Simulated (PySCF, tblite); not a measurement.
# CH4S: changes of charge, part 2 of 2

tblite 0.8.0 and PySCF 2.14.0. Atoms count from 0. Earlier steps stand in the parts before.

## (13) Single point (CH4S+ (doublet), C[SH+]): wB97X-D3(BJ)/ma-def2-TZVP

Geometry: PBE0-D3(BJ)/ma-def2-SVP.

The job: settings as JSON, then the geometry in Å.

```
{"job": {"kind": "sp", "xc": "wB97X", "basis": "ma-def2-TZVP", "d3": "d3bj", "grid": 2}, "charge": 1, "multiplicity": 2}
C     -0.499561     0.032946    -0.015248
S      1.117249     0.744898    -0.100063
H     -0.607865    -0.508859     0.944596
H     -1.236337     0.842940    -0.100029
H     -0.618394    -0.705209    -0.832246
H      1.855817    -0.397886     0.017224
```

Output:

```text
final grid: 44448 points
cycle   1  E = -438.4111842159  dE = -3.589e-02  |g| = 1.479e-01  |ddm| = 4.283e-01
cycle   2  E = -438.4175427531  dE = -6.359e-03  |g| = 8.599e-02  |ddm| = 2.042e-01
cycle   3  E = -438.4198610437  dE = -2.318e-03  |g| = 7.185e-03  |ddm| = 6.206e-02
cycle   4  E = -438.4199207357  dE = -5.969e-05  |g| = 3.915e-03  |ddm| = 9.505e-03
cycle   5  E = -438.4199425665  dE = -2.183e-05  |g| = 1.466e-03  |ddm| = 5.964e-03
cycle   6  E = -438.4199475805  dE = -5.014e-06  |g| = 4.937e-04  |ddm| = 2.683e-03
cycle   7  E = -438.4199482802  dE = -6.997e-07  |g| = 1.355e-04  |ddm| = 1.122e-03
cycle   8  E = -438.4199483176  dE = -3.743e-08  |g| = 3.548e-05  |ddm| = 2.666e-04
cycle   9  E = -438.4199483199  dE = -2.241e-09  |g| = 8.307e-06  |ddm| = 7.961e-05
converged SCF energy = -438.4199483199
```

It took 5.6 s on 1 thread of Intel Xeon Platinum 8488C, shared host.

## (14) Single point (CH₄S): wB97X-D3(BJ)/ma-def2-TZVP in dichloromethane

Geometry: PBE0-D3(BJ)/ma-def2-SVP.

The job: settings as JSON, then the geometry in Å.

```
{"job": {"kind": "sp", "xc": "wB97X", "basis": "ma-def2-TZVP", "d3": "d3bj", "grid": 2, "solvent": "dichloromethane"}, "charge": 0, "multiplicity": 1}
C     -0.491388    -0.005662     0.000162
S      1.141620     0.773888    -0.114295
H     -0.632854    -0.512527     0.964250
H     -1.225632     0.807588    -0.074941
H     -0.666062    -0.708704    -0.825434
H      1.877788    -0.350954     0.006792
```

Output:

```text
final grid: 44448 points
cycle   1  E = -438.7716600982  dE = -4.499e-04  |g| = 1.020e-02  |ddm| = 6.440e-02
cycle   2  E = -438.7717124650  dE = -5.237e-05  |g| = 5.240e-03  |ddm| = 2.600e-02
cycle   3  E = -438.7717213374  dE = -8.872e-06  |g| = 1.829e-03  |ddm| = 7.564e-03
cycle   4  E = -438.7717238455  dE = -2.508e-06  |g| = 5.345e-04  |ddm| = 6.168e-03
cycle   5  E = -438.7717240149  dE = -1.694e-07  |g| = 1.609e-04  |ddm| = 1.468e-03
cycle   6  E = -438.7717240250  dE = -1.009e-08  |g| = 3.082e-05  |ddm| = 2.351e-04
cycle   7  E = -438.7717240257  dE = -7.262e-10  |g| = 4.686e-06  |ddm| = 8.893e-05
converged SCF energy = -438.7717240257
```

Run time: 2.2 s. Hardware: 1 thread of Intel Xeon Platinum 8488C, shared host.

## (15) Single point (CH₄S+ (doublet), C[SH+]): wB97X-D3(BJ)/ma-def2-TZVP in dichloromethane

Geometry: PBE0-D3(BJ)/ma-def2-SVP.

The job: settings as JSON, then the geometry in Å.

```
{"job": {"kind": "sp", "xc": "wB97X", "basis": "ma-def2-TZVP", "d3": "d3bj", "grid": 2, "solvent": "dichloromethane"}, "charge": 1, "multiplicity": 2}
C     -0.499561     0.032946    -0.015248
S      1.117249     0.744898    -0.100063
H     -0.607865    -0.508859     0.944596
H     -1.236337     0.842940    -0.100029
H     -0.618394    -0.705209    -0.832246
H      1.855817    -0.397886     0.017224
```

Output:

```text
final grid: 44448 points
cycle   1  E = -438.5169652903  dE = -4.358e-04  |g| = 6.469e-03  |ddm| = 4.143e-02
cycle   2  E = -438.5169977402  dE = -3.245e-05  |g| = 2.156e-03  |ddm| = 1.143e-02
cycle   3  E = -438.5170014526  dE = -3.712e-06  |g| = 7.988e-04  |ddm| = 2.858e-03
cycle   4  E = -438.5170022544  dE = -8.018e-07  |g| = 3.600e-04  |ddm| = 1.708e-03
cycle   5  E = -438.5170023716  dE = -1.172e-07  |g| = 8.520e-05  |ddm| = 4.278e-04
cycle   6  E = -438.5170023944  dE = -2.283e-08  |g| = 4.175e-05  |ddm| = 1.815e-04
cycle   7  E = -438.5170023981  dE = -3.744e-09  |g| = 1.163e-05  |ddm| = 7.455e-05
converged SCF energy = -438.5170023981
```

It took 3.4 s on 1 thread of Intel Xeon Platinum 8488C, shared host.

## (16) Single point (CH₄S− (doublet)): wB97X-D3(BJ)/ma-def2-TZVP

Geometry: PBE0-D3(BJ)/ma-def2-SVP, that of another charge or spin state.

The job: settings as JSON, then the geometry in Å.

```
{"job": {"kind": "sp", "xc": "wB97X", "basis": "ma-def2-TZVP", "d3": "d3bj", "grid": 2}, "charge": -1, "multiplicity": 2}
C     -0.491388    -0.005662     0.000162
S      1.141620     0.773888    -0.114295
H     -0.632854    -0.512527     0.964250
H     -1.225632     0.807588    -0.074941
H     -0.666062    -0.708704    -0.825434
H      1.877788    -0.350954     0.006792
```

Output:

```text
final grid: 44448 points
cycle   1  E = -438.7298306297  dE = -1.359e-03  |g| = 2.477e-02  |ddm| = 1.767e+00
cycle   2  E = -438.7300385700  dE = -2.079e-04  |g| = 1.874e-02  |ddm| = 3.710e-01
cycle   3  E = -438.7302250540  dE = -1.865e-04  |g| = 2.455e-03  |ddm| = 9.881e-02
cycle   4  E = -438.7302534677  dE = -2.841e-05  |g| = 1.678e-03  |ddm| = 1.749e-01
cycle   5  E = -438.7302816760  dE = -2.821e-05  |g| = 1.135e-03  |ddm| = 2.776e-01
cycle   6  E = -438.7303140313  dE = -3.236e-05  |g| = 7.993e-04  |ddm| = 5.620e-01
cycle   7  E = -438.7303352030  dE = -2.117e-05  |g| = 4.882e-04  |ddm| = 6.516e-01
cycle   8  E = -438.7303423443  dE = -7.141e-06  |g| = 3.188e-04  |ddm| = 4.087e-01
cycle   9  E = -438.7303453752  dE = -3.031e-06  |g| = 2.394e-04  |ddm| = 2.499e-01
cycle  10  E = -438.7303468330  dE = -1.458e-06  |g| = 1.853e-04  |ddm| = 1.338e-01
cycle  11  E = -438.7303482776  dE = -1.445e-06  |g| = 1.076e-04  |ddm| = 1.452e-01
cycle  12  E = -438.7303487263  dE = -4.487e-07  |g| = 4.627e-05  |ddm| = 9.744e-02
cycle  13  E = -438.7303487809  dE = -5.464e-08  |g| = 2.024e-05  |ddm| = 3.442e-02
cycle  14  E = -438.7303487856  dE = -4.702e-09  |g| = 1.029e-05  |ddm| = 5.082e-03
converged SCF energy = -438.7303487856
```

Run time: 5.7 s. Hardware: 1 thread of Intel Xeon Platinum 8488C, shared host.

## (17) Single point (CH₄S− (doublet)): wB97X-D3(BJ)/ma-def2-TZVP in dichloromethane

Geometry: PBE0-D3(BJ)/ma-def2-SVP, that of another charge or spin state.

The job: settings as JSON, then the geometry in Å.

```
{"job": {"kind": "sp", "xc": "wB97X", "basis": "ma-def2-TZVP", "d3": "d3bj", "grid": 2, "solvent": "dichloromethane"}, "charge": -1, "multiplicity": 2}
C     -0.491388    -0.005662     0.000162
S      1.141620     0.773888    -0.114295
H     -0.632854    -0.512527     0.964250
H     -1.225632     0.807588    -0.074941
H     -0.666062    -0.708704    -0.825434
H      1.877788    -0.350954     0.006792
```

Output:

```text
final grid: 44448 points
cycle   1  E = -438.7815107444  dE = -2.837e-03  |g| = 1.892e-02  |ddm| = 3.990e+00
cycle   2  E = -438.7826025916  dE = -1.092e-03  |g| = 1.372e-02  |ddm| = 2.154e+00
cycle   3  E = -438.7830209509  dE = -4.184e-04  |g| = 7.321e-03  |ddm| = 7.335e-01
cycle   4  E = -438.7836858770  dE = -6.649e-04  |g| = 4.264e-03  |ddm| = 1.675e+00
cycle   5  E = -438.7839204628  dE = -2.346e-04  |g| = 3.098e-03  |ddm| = 6.227e-01
cycle   6  E = -438.7841024404  dE = -1.820e-04  |g| = 2.090e-03  |ddm| = 3.378e-01
cycle   7  E = -438.7841786931  dE = -7.625e-05  |g| = 1.845e-03  |ddm| = 1.533e-01
cycle   8  E = -438.7842732245  dE = -9.453e-05  |g| = 1.595e-03  |ddm| = 2.379e-01
cycle   9  E = -438.7843979506  dE = -1.247e-04  |g| = 1.257e-03  |ddm| = 3.555e-01
cycle  10  E = -438.7845207161  dE = -1.228e-04  |g| = 7.579e-04  |ddm| = 5.449e-01
cycle  11  E = -438.7845348793  dE = -1.416e-05  |g| = 5.891e-04  |ddm| = 1.575e-01
cycle  12  E = -438.7845514363  dE = -1.656e-05  |g| = 5.050e-04  |ddm| = 2.124e-01
cycle  13  E = -438.7845544015  dE = -2.965e-06  |g| = 3.733e-04  |ddm| = 6.200e-02
cycle  14  E = -438.7845602555  dE = -5.854e-06  |g| = 1.886e-04  |ddm| = 1.143e-01
cycle  15  E = -438.7845614087  dE = -1.153e-06  |g| = 9.587e-05  |ddm| = 5.107e-02
cycle  16  E = -438.7845616105  dE = -2.018e-07  |g| = 4.393e-05  |ddm| = 2.070e-02
cycle  17  E = -438.7845616469  dE = -3.639e-08  |g| = 1.577e-05  |ddm| = 1.189e-02
cycle  18  E = -438.7845616493  dE = -2.392e-09  |g| = 7.465e-06  |ddm| = 2.591e-03
converged SCF energy = -438.7845616493
```

It took 7.3 s on 1 thread of Intel Xeon Platinum 8488C, shared host.

## (18) Changes of charge: wB97X-D3(BJ)/ma-def2-TZVP

This step combines the energies above: geometries from PBE0-D3(BJ)/ma-def2-SVP, zero-point and thermal terms from PBE0-D3(BJ)/ma-def2-SVP.

The job: settings as JSON, then the geometry in Å.

```
{"job": {"kind": "rx", "dirs": [1, -1], "geom": {"xc": "PBE0", "basis": "ma-def2-SVP", "d3": "d3bj", "grid": 1}, "hess": 1, "level": {"xc": "wB97X", "basis": "ma-def2-TZVP", "d3": "d3bj", "solvents": ["dichloromethane"]}}, "charge": 0, "multiplicity": 1}
C     -0.491388    -0.005662     0.000162
S      1.141620     0.773888    -0.114295
H     -0.632854    -0.512527     0.964250
H     -1.225632     0.807588    -0.074941
H     -0.666062    -0.708704    -0.825434
H      1.877788    -0.350954     0.006792
```

Output (the driver's rows laid out field by field):

```text
ionisation and electron attachment, wB97X-D3(BJ)/ma-def2-TZVP // PBE0-D3(BJ)/ma-def2-SVP

row 1
  change                  oxidation
  charge                  1
  multiplicity            2
  vertical_ev             9.5035
  vertical_s2             0.754
  formula                 CH4S
  smiles                  C[SH+]
  kept                    yes
  pieces                  1
  point_group             Cs
  adiabatic_electronic_ev 9.4569
  adiabatic_ev            9.4166
  free_energy_ev          9.3966
  s2                      0.755
  bonds_moved             0 1 1.813 1.769; 1 5 1.35 1.366; 0 2 1.098 1.108; 0 4 1.098 1.107
  spin_on                 1 S 0.953
  charge_moved            1 S 0.725; 5 H 0.09
  vertical_back_ev        9.3963
  relaxation_parent_ev    0.0606
  relaxation_ion_ev       0.0466
  reorganisation_ev       0.1072
  solution                solvent dichloromethane, absolute_potential_v 6.871, solvation_parent_kj -11.14, solvation_ion_kj -254.82

row 2
  change                  reduction
  charge                  -1
  multiplicity            2
  vertical_ev             -1.0105
  vertical_s2             0.75
  unbound                 yes
```

Wall time 1.9 min (1 thread of Intel Xeon Platinum 8488C, shared host).

Energy taken up on oxidation, or given off on reduction (eV; adiabatic with zero-point energy):

```csv
change,product,vertical,adiabatic,free energy,reorganisation,⟨S²⟩
oxidation (multiplicity 2),C[SH+],9.50,9.42,9.40,0.11,0.76
reduction (multiplicity 2),–,-1.01,–,–,–,–
```

On oxidation to multiplicity 2 charge changes most on S1 (+0.72 e), H5 (+0.09 e); the spin sits on S1 (0.95); the bond C0–S1 goes from 1.813 to 1.769 Å; the absolute potential is 6.87 V in dichloromethane.

## (19) Single point (CH₄S+ (doublet)): wB97X-D3(BJ)/def2-SVP

Geometry: PBE0-D3(BJ)/ma-def2-SVP, that of another charge or spin state.

The job: settings as JSON, then the geometry in Å.

```
{"job": {"kind": "sp", "xc": "wB97X", "basis": "def2-SVP", "d3": "d3bj", "grid": 2}, "charge": 1, "multiplicity": 2}
C     -0.491388    -0.005662     0.000162
S      1.141620     0.773888    -0.114295
H     -0.632854    -0.512527     0.964250
H     -1.225632     0.807588    -0.074941
H     -0.666062    -0.708704    -0.825434
H      1.877788    -0.350954     0.006792
```

Output:

```text
coarse grid: 5192 points
cycle   1  E = -438.1505433331  dE =  3.149e-01  |g| = 2.244e-01  |ddm| = 1.576e+00
cycle   2  E = -438.1830425373  dE = -3.250e-02  |g| = 1.025e-01  |ddm| = 4.005e-01
cycle   3  E = -438.1886094818  dE = -5.567e-03  |g| = 2.271e-02  |ddm| = 1.124e-01
cycle   4  E = -438.1892057478  dE = -5.963e-04  |g| = 1.158e-02  |ddm| = 3.386e-02
cycle   5  E = -438.1893770294  dE = -1.713e-04  |g| = 3.810e-03  |ddm| = 1.886e-02
cycle   6  E = -438.1894314107  dE = -5.438e-05  |g| = 1.324e-03  |ddm| = 1.178e-02
cycle   7  E = -438.1894365278  dE = -5.117e-06  |g| = 3.378e-04  |ddm| = 4.052e-03
final grid: 44448 points
cycle   8  E = -438.2327083886  dE = -4.609e-06  |g| = 1.035e-03  |ddm| = 5.976e-03
cycle   9  E = -438.2327087268  dE = -3.382e-07  |g| = 7.753e-04  |ddm| = 1.587e-03
cycle  10  E = -438.2327090371  dE = -3.103e-07  |g| = 7.421e-05  |ddm| = 7.183e-04
cycle  11  E = -438.2327090490  dE = -1.190e-08  |g| = 3.503e-05  |ddm| = 1.750e-04
cycle  12  E = -438.2327090523  dE = -3.274e-09  |g| = 1.539e-05  |ddm| = 8.237e-05
converged SCF energy = -438.2327090523
```

Wall time 1.6 s (1 thread of Intel Xeon Platinum 8488C, shared host).

Energy -438.232709 Eh. This run belongs to a set with a faulty input, which the set's summary names.

## (20) Single point (CH₄S): wB97X-D3(BJ)/def2-SVP

Geometry: PBE0-D3(BJ)/ma-def2-SVP, that of another charge or spin state.

The job: settings as JSON, then the geometry in Å.

```
{"job": {"kind": "sp", "xc": "wB97X", "basis": "def2-SVP", "d3": "d3bj", "grid": 2}, "charge": 0, "multiplicity": 1}
C     -0.499561     0.032946    -0.015248
S      1.117249     0.744898    -0.100063
H     -0.607865    -0.508859     0.944596
H     -1.236337     0.842940    -0.100029
H     -0.618394    -0.705209    -0.832246
H      1.855817    -0.397886     0.017224
```

Output:

```text
coarse grid: 5192 points
cycle   1  E = -438.5202134040  dE = -1.997e-02  |g| = 2.036e-01  |ddm| = 2.194e+00
cycle   2  E = -438.5332397030  dE = -1.303e-02  |g| = 1.092e-01  |ddm| = 4.214e-01
cycle   3  E = -438.5362725705  dE = -3.033e-03  |g| = 1.977e-02  |ddm| = 1.268e-01
cycle   4  E = -438.5363998459  dE = -1.273e-04  |g| = 7.759e-03  |ddm| = 2.701e-02
cycle   5  E = -438.5364191546  dE = -1.931e-05  |g| = 1.425e-03  |ddm| = 1.083e-02
cycle   6  E = -438.5364201118  dE = -9.572e-07  |g| = 3.093e-04  |ddm| = 3.102e-03
final grid: 44448 points
cycle   7  E = -438.5797745525  dE = -5.059e-06  |g| = 1.608e-03  |ddm| = 9.275e-03
cycle   8  E = -438.5797749525  dE = -4.001e-07  |g| = 1.144e-03  |ddm| = 2.579e-03
cycle   9  E = -438.5797752736  dE = -3.211e-07  |g| = 9.874e-05  |ddm| = 1.086e-03
cycle  10  E = -438.5797752777  dE = -4.120e-09  |g| = 4.289e-05  |ddm| = 2.251e-04
converged SCF energy = -438.5797752777
```

Wall time 0.89 s (1 thread of Intel Xeon Platinum 8488C, shared host).

Energy -438.579775 Eh. This run belongs to a set with a faulty input, which the set's summary names.

## (21) Single point (CH₄S+ (doublet), C[SH+]): wB97X-D3(BJ)/def2-SVP

Geometry: PBE0-D3(BJ)/ma-def2-SVP.

Settings changed since step 20:

```diff
@@ -1,2 +1,2 @@
-{"job": {"kind": "sp", "xc": "wB97X", "basis": "def2-SVP", "d3": "d3bj", "grid": 2}, "charge": 0, "multiplicity": 1}
+{"job": {"kind": "sp", "xc": "wB97X", "basis": "def2-SVP", "d3": "d3bj", "grid": 2}, "charge": 1, "multiplicity": 2}
 C     -0.499561     0.032946    -0.015248
```

Output:

```text
final grid: 44448 points
cycle   1  E = -438.2274838701  dE = -3.312e-02  |g| = 1.129e-01  |ddm| = 5.576e-01
cycle   2  E = -438.2328860881  dE = -5.402e-03  |g| = 5.402e-02  |ddm| = 2.128e-01
cycle   3  E = -438.2343957516  dE = -1.510e-03  |g| = 5.477e-03  |ddm| = 7.095e-02
cycle   4  E = -438.2344307956  dE = -3.504e-05  |g| = 3.116e-03  |ddm| = 8.763e-03
cycle   5  E = -438.2344449290  dE = -1.413e-05  |g| = 8.975e-04  |ddm| = 6.539e-03
cycle   6  E = -438.2344470895  dE = -2.160e-06  |g| = 3.386e-04  |ddm| = 2.142e-03
cycle   7  E = -438.2344474500  dE = -3.605e-07  |g| = 6.597e-05  |ddm| = 1.162e-03
cycle   8  E = -438.2344474588  dE = -8.809e-09  |g| = 1.638e-05  |ddm| = 2.035e-04
converged SCF energy = -438.2344474588
```

Wall time 1.8 s (1 thread of Intel Xeon Platinum 8488C, shared host).

Energy -438.234447 Eh. This run belongs to a set with a faulty input, which the set's summary names.

## (22) Single point (CH4S− (doublet)): wB97X-D3(BJ)/def2-SVP

Geometry: PBE0-D3(BJ)/ma-def2-SVP, that of another charge or spin state.

The job: settings as JSON, then the geometry in Å.

```
{"job": {"kind": "sp", "xc": "wB97X", "basis": "def2-SVP", "d3": "d3bj", "grid": 2}, "charge": -1, "multiplicity": 2}
C     -0.491388    -0.005662     0.000162
S      1.141620     0.773888    -0.114295
H     -0.632854    -0.512527     0.964250
H     -1.225632     0.807588    -0.074941
H     -0.666062    -0.708704    -0.825434
H      1.877788    -0.350954     0.006792
```

Output:

```text
coarse grid: 5192 points
cycle   1  E = -438.3633512087  dE =  1.021e-01  |g| = 2.399e-01  |ddm| = 4.533e+00
cycle   2  E = -438.3988388514  dE = -3.549e-02  |g| = 1.596e-01  |ddm| = 3.276e+00
cycle   3  E = -438.4124100945  dE = -1.357e-02  |g| = 2.152e-02  |ddm| = 5.679e-01
cycle   4  E = -438.4138700154  dE = -1.460e-03  |g| = 1.513e-02  |ddm| = 4.559e-01
cycle   5  E = -438.4146701937  dE = -8.002e-04  |g| = 9.995e-03  |ddm| = 3.170e-01
cycle   6  E = -438.4153737040  dE = -7.035e-04  |g| = 6.885e-03  |ddm| = 3.927e-01
cycle   7  E = -438.4159104991  dE = -5.368e-04  |g| = 3.334e-03  |ddm| = 5.143e-01
cycle   8  E = -438.4160722309  dE = -1.617e-04  |g| = 2.059e-03  |ddm| = 3.578e-01
cycle   9  E = -438.4161217300  dE = -4.950e-05  |g| = 1.406e-03  |ddm| = 2.098e-01
cycle  10  E = -438.4161559631  dE = -3.423e-05  |g| = 7.752e-04  |ddm| = 2.536e-01
cycle  11  E = -438.4161651151  dE = -9.152e-06  |g| = 2.818e-04  |ddm| = 1.776e-01
final grid: 44448 points
cycle  12  E = -438.4595024847  dE = -5.525e-06  |g| = 1.235e-03  |ddm| = 1.364e-02
cycle  13  E = -438.4595030754  dE = -5.907e-07  |g| = 8.833e-04  |ddm| = 6.460e-03
cycle  14  E = -438.4595035903  dE = -5.149e-07  |g| = 1.865e-04  |ddm| = 5.451e-03
cycle  15  E = -438.4595037338  dE = -1.436e-07  |g| = 1.401e-04  |ddm| = 6.469e-03
cycle  16  E = -438.4595038943  dE = -1.605e-07  |g| = 1.130e-04  |ddm| = 8.711e-03
cycle  17  E = -438.4595041646  dE = -2.703e-07  |g| = 4.434e-05  |ddm| = 2.497e-02
cycle  18  E = -438.4595042018  dE = -3.720e-08  |g| = 1.585e-05  |ddm| = 1.076e-02
cycle  19  E = -438.4595042040  dE = -2.270e-09  |g| = 8.068e-06  |ddm| = 2.090e-03
converged SCF energy = -438.4595042040
```

It took 2.6 s on 1 thread of Intel Xeon Platinum 8488C, shared host.

Energy -438.459504 Eh. This run belongs to a set with a faulty input, which the set's summary names.

## (23) Changes of charge: wB97X-D3(BJ)/ma-def2-TZVP

This step combines the energies above: geometries from PBE0-D3(BJ)/ma-def2-SVP, zero-point and thermal terms from PBE0-D3(BJ)/ma-def2-SVP.

The job: settings as JSON, then the geometry in Å.

```
{"job": {"kind": "rx", "dirs": [1, -1], "geom": {"xc": "PBE0", "basis": "ma-def2-SVP", "d3": "d3bj", "grid": 1}, "hess": 1, "level": {"xc": "wB97X", "basis": "ma-def2-TZVP", "d3": "d3bj", "basis_products": "def2-SVP"}}, "charge": 0, "multiplicity": 1}
C     -0.491388    -0.005662     0.000162
S      1.141620     0.773888    -0.114295
H     -0.632854    -0.512527     0.964250
H     -1.225632     0.807588    -0.074941
H     -0.666062    -0.708704    -0.825434
H      1.877788    -0.350954     0.006792
```

Output (the driver's rows laid out field by field):

```text
ionisation and electron attachment, wB97X-D3(BJ)/ma-def2-TZVP // PBE0-D3(BJ)/ma-def2-SVP

row 1
  change                  oxidation
  charge                  1
  multiplicity            2
  vertical_ev             14.5519
  vertical_s2             0.753
  formula                 CH4S
  smiles                  C[SH+]
  kept                    yes
  pieces                  1
  point_group             Cs
  adiabatic_electronic_ev 14.5046
  adiabatic_ev            14.4643
  free_energy_ev          14.4443
  s2                      0.753
  bonds_moved             0 1 1.813 1.769; 1 5 1.35 1.366; 0 2 1.098 1.108; 0 4 1.098 1.107
  spin_on                 1 S 0.952
  charge_moved            1 S 0.708; 5 H 0.094
  vertical_back_ev        9.3968
  relaxation_parent_ev    5.1078
  relaxation_ion_ev       0.0473
  reorganisation_ev       5.1551

row 2
  change                  reduction
  charge                  -1
  multiplicity            2
  vertical_ev             -8.3805
  vertical_s2             0.753
```

Run time: 9.2 s. Hardware: 1 thread of Intel Xeon Platinum 8488C, shared host.

Diagnosis: the input is at fault (the products take a smaller basis than the parent), so its values are no properties of the molecule.

## (24) Summary of results

The summary covers parts 1 to 2.

```
                                     quantity                                                      value
    strongest single infrared mode (GFN2-xTB)                                      2437 cm⁻¹, 140 km/mol
                 zero-point energy (GFN2-xTB)                                              27.9 kcal/mol
                                  point group                                                         Cs
         rotational constants (main isotopes)                                   101.92, 12.94, 12.40 GHz
        surface potential, least and greatest                                         -1.04 V and 1.15 V
ionisation energy (wB97X-D3(BJ)/ma-def2-TZVP)                        vertical 9.50 eV, adiabatic 9.42 eV
electron affinity (wB97X-D3(BJ)/ma-def2-TZVP)  vertical -1.01 eV (unbound: the value hangs on the basis)
                                         runs                         0 failed, 1 ended on unsound input
```

No mode is imaginary among the 12: a minimum at this level. The strongest single mode, at 2437 cm⁻¹, moves mainly H5. GFN2-xTB is a fitted tight-binding method: band positions and strengths are rough. Its intensities can rank the bands wrongly. The optimisation took 3 steps and gained 0.020 eV; among the close pairs (by a distance rule), S1–H5 changed most, from 1.331 to 1.350 Å (PBE0/ma-def2-SVP). At wB97X-D3(BJ)/ma-def2-TZVP, relaxation with the zero-point term after oxidation moves the energy taken up from 9.50 eV (vertical) to 9.42 eV (adiabatic, with zero-point energy).

Measured vertical value: 9.44 eV (NIST CCCBDB values in ase.data.cccbdb_ip); the calculated vertical value at wB97X-D3(BJ)/ma-def2-TZVP, 9.50 eV, differs by +0.06 eV.

A measured adiabatic value is 9.44 eV (NIST CCCBDB values in ase.data.cccbdb_ip). The calculated adiabatic value at wB97X-D3(BJ)/ma-def2-TZVP of 9.42 eV is off by -0.02 eV.
